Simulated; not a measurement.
# ZnS (P6_3mc): phonon calculation by finite displacements, by script

How does ZnS (P6_3mc) vibrate, and is it dynamically stable? A script is to give a phonon calculation by finite displacements; the system is ZnS (P6_3mc).

Computed with the Python package of the program. Level of theory: DFT r2SCAN, plane waves, PAW.

**The experiment to reproduce.**

A printed reference work, monograph reports, for a bulk crystal of ZnS at 4 K: band gap 3.911 eV (direct).

The results are compared with them further down.

### Step 1. Starting point

Symmetry: P6_3mc, No. 186, hexagonal system. Conventional cell: a = 3.811 Å, b = 3.811 Å, c = 6.234 Å, α = 90.00°, β = 90.00°, γ = 120.00°. Zn (site symmetry 3m) is surrounded by 4 S at 2.31 to 2.40 Å. Around S (site symmetry 3m) lie 4 Zn at 2.31 to 2.40 Å.

No structure file is read: the coordinates are typed or built in the script.

### Step 2. Script

Input file run_phonons.py:

```python
"""Harmonic phonons of ZnS."""

from pathlib import Path

import dft as az
import numpy as np


def main() -> None:
    lattice = az.Lattice.of(
        [3.811, 0.0, 0.0],
        [-1.9055, 3.30042, 0.0],
        [0.0, 0.0, 6.234],
    )
    sites = [
        ("Zn", [1 / 3, 2 / 3, 0.0]),
        ("Zn", [2 / 3, 1 / 3, 0.5]),
        ("S", [1 / 3, 2 / 3, 0.385]),
        ("S", [2 / 3, 1 / 3, 0.885]),
    ]
    system = az.Crystal(lattice=lattice)
    for symbol, position in sites:
        system = system.atom(symbol, position)

    # the cell itself: zone-centre modes alone
    model = (
        system.calculation()
        .functional("r2scan")
        .occupations(az.OccupationsMethod.FIXED)
        .kpoints(6, 6, 4)
        .phonons("fd", supercell=1)
    )
    outcome = model.run(threads=1, pin="off", runs_dir="runs")
    folder = Path(outcome.output_folder) / "results"
    ph = outcome.phonons

    for mode, w in enumerate(ph.gamma_omega_inv_cm, start=1):
        print(f"Gamma mode {mode:2d}: {w:8.1f} 1/cm  {w / 33.35641:7.3f} THz")
    print(f"{ph.n_members} displaced supercells, sum-rule residual {ph.asr_residual_pre_ev_ang2:.1e} eV/A^2")
    optical = np.sort(ph.gamma_omega_inv_cm)
    print("imaginary modes at Gamma:", int((optical < -10).sum()), "- highest mode", round(float(optical[-1]), 1), "1/cm")


if __name__ == "__main__":
    main()
```

### Step 3. The calls as engine input

The engine receives this input:

```yaml
crystal:
  lattice:
    - [3.811, 0.0, 0.0]
    - [-1.9055, 3.30042, 0.0]
    - [0.0, 0.0, 6.234]
  atoms:
    - { symbol: Zn, position: [0.3333333333333333, 0.6666666666666666, 0.0] }
    - { symbol: Zn, position: [0.6666666666666666, 0.3333333333333333, 0.5] }
    - { symbol: S, position: [0.3333333333333333, 0.6666666666666666, 0.385] }
    - { symbol: S, position: [0.6666666666666666, 0.3333333333333333, 0.885] }
kpoints:
  mp_grid:
    grid: [6, 6, 4]
hamiltonian:
  xc: r2scan
scf:
  occupations:
    method: fixed
phonons:
  method: fd
  supercell: [1, 1, 1]
```

### Step 4. The run

Run with:

```console
$ python run_phonons.py
```

What it wrote:

```text
DeckWarning: basis.ecutwfc = 500 eV, auto-derived from the records' recommended cutoffs: set by Zn (their level for a meta-GGA)
Gamma mode  1:      0.0 1/cm    0.000 THz
Gamma mode  2:      0.0 1/cm    0.000 THz
Gamma mode  3:      0.0 1/cm    0.000 THz
Gamma mode  4:     77.2 1/cm    2.314 THz
Gamma mode  5:     77.2 1/cm    2.314 THz
Gamma mode  6:    180.0 1/cm    5.397 THz
Gamma mode  7:    230.9 1/cm    6.923 THz
Gamma mode  8:    293.6 1/cm    8.803 THz
Gamma mode  9:    293.6 1/cm    8.803 THz
Gamma mode 10:    298.7 1/cm    8.955 THz
Gamma mode 11:    298.7 1/cm    8.955 THz
Gamma mode 12:    315.6 1/cm    9.460 THz
4 displaced supercells, sum-rule residual 2.7e-04 eV/A^2
imaginary modes at Gamma: 0 - highest mode 315.6 1/cm
```

(Warnings from the package without file and line.)

Wall time 29 s (1 thread of AMD EPYC 9R45 (Zen 5), shared host); peak memory 0.81 GiB.

### Step 5. Size and end state of the run

The report of the run holds:

| item | value |
| --- | --- |
| SCF cycles in all | 37 |
| k-points solved | 21 |
| plane waves | 1973 |
| bands | 22 |
| valence electrons | 36 |
| free energy (eV) | -8466.86695 |
| Fermi level (eV) | 5.588 |
| lowest empty less highest filled level on the mesh, by band count (eV) | 2.817 |

### Step 6. The modes

Frequencies in cm⁻¹ (negative: imaginary):

| q | frequencies |
| --- | --- |
| 0.000 0.000 0.000 | 0 0 0 77 77 180 231 294 294 299 299 316 |

### Step 7. What came out

| quantity | value |
| --- | --- |
| free energy | -8466.8670 eV (-2116.7167 eV/atom) |
| gap on the mesh | 2.82 eV |
| largest force | 0.318 eV/Å |
| highest frequency | 316 cm⁻¹ |
| imaginary modes at these points | none |

**Reading.** The long-range field of a polar crystal is left out, so longitudinal optical modes near Γ lie too low. All modes computed here are real. Only Γ is listed, so instabilities elsewhere in the zone are not shown. The highest lies at 316 cm⁻¹ (9.5 THz). On the mesh the gap is 2.82 eV; the true edges may lie between its points. A measured gap of ZnS is 3.911 eV (direct; 4 K; a printed reference work, monograph); the calculated 2.82 eV misses it by -28.0 %. Semilocal functionals underestimate gaps, which is the main cause of such a shortfall; excitons and temperature, left out, lower measured gaps and so can't explain it. Forces reach 0.32 eV/Å, so the atoms aren't at rest. Caveats:
- The cell isn't relaxed first, so the values belong to this volume.
- No non-analytic term is added, so at the zone centre the longitudinal optical modes of a polar crystal aren't split off.
- The structure is taken as given and the supercell is small; imaginary modes can come from an unrelaxed or unstable start.
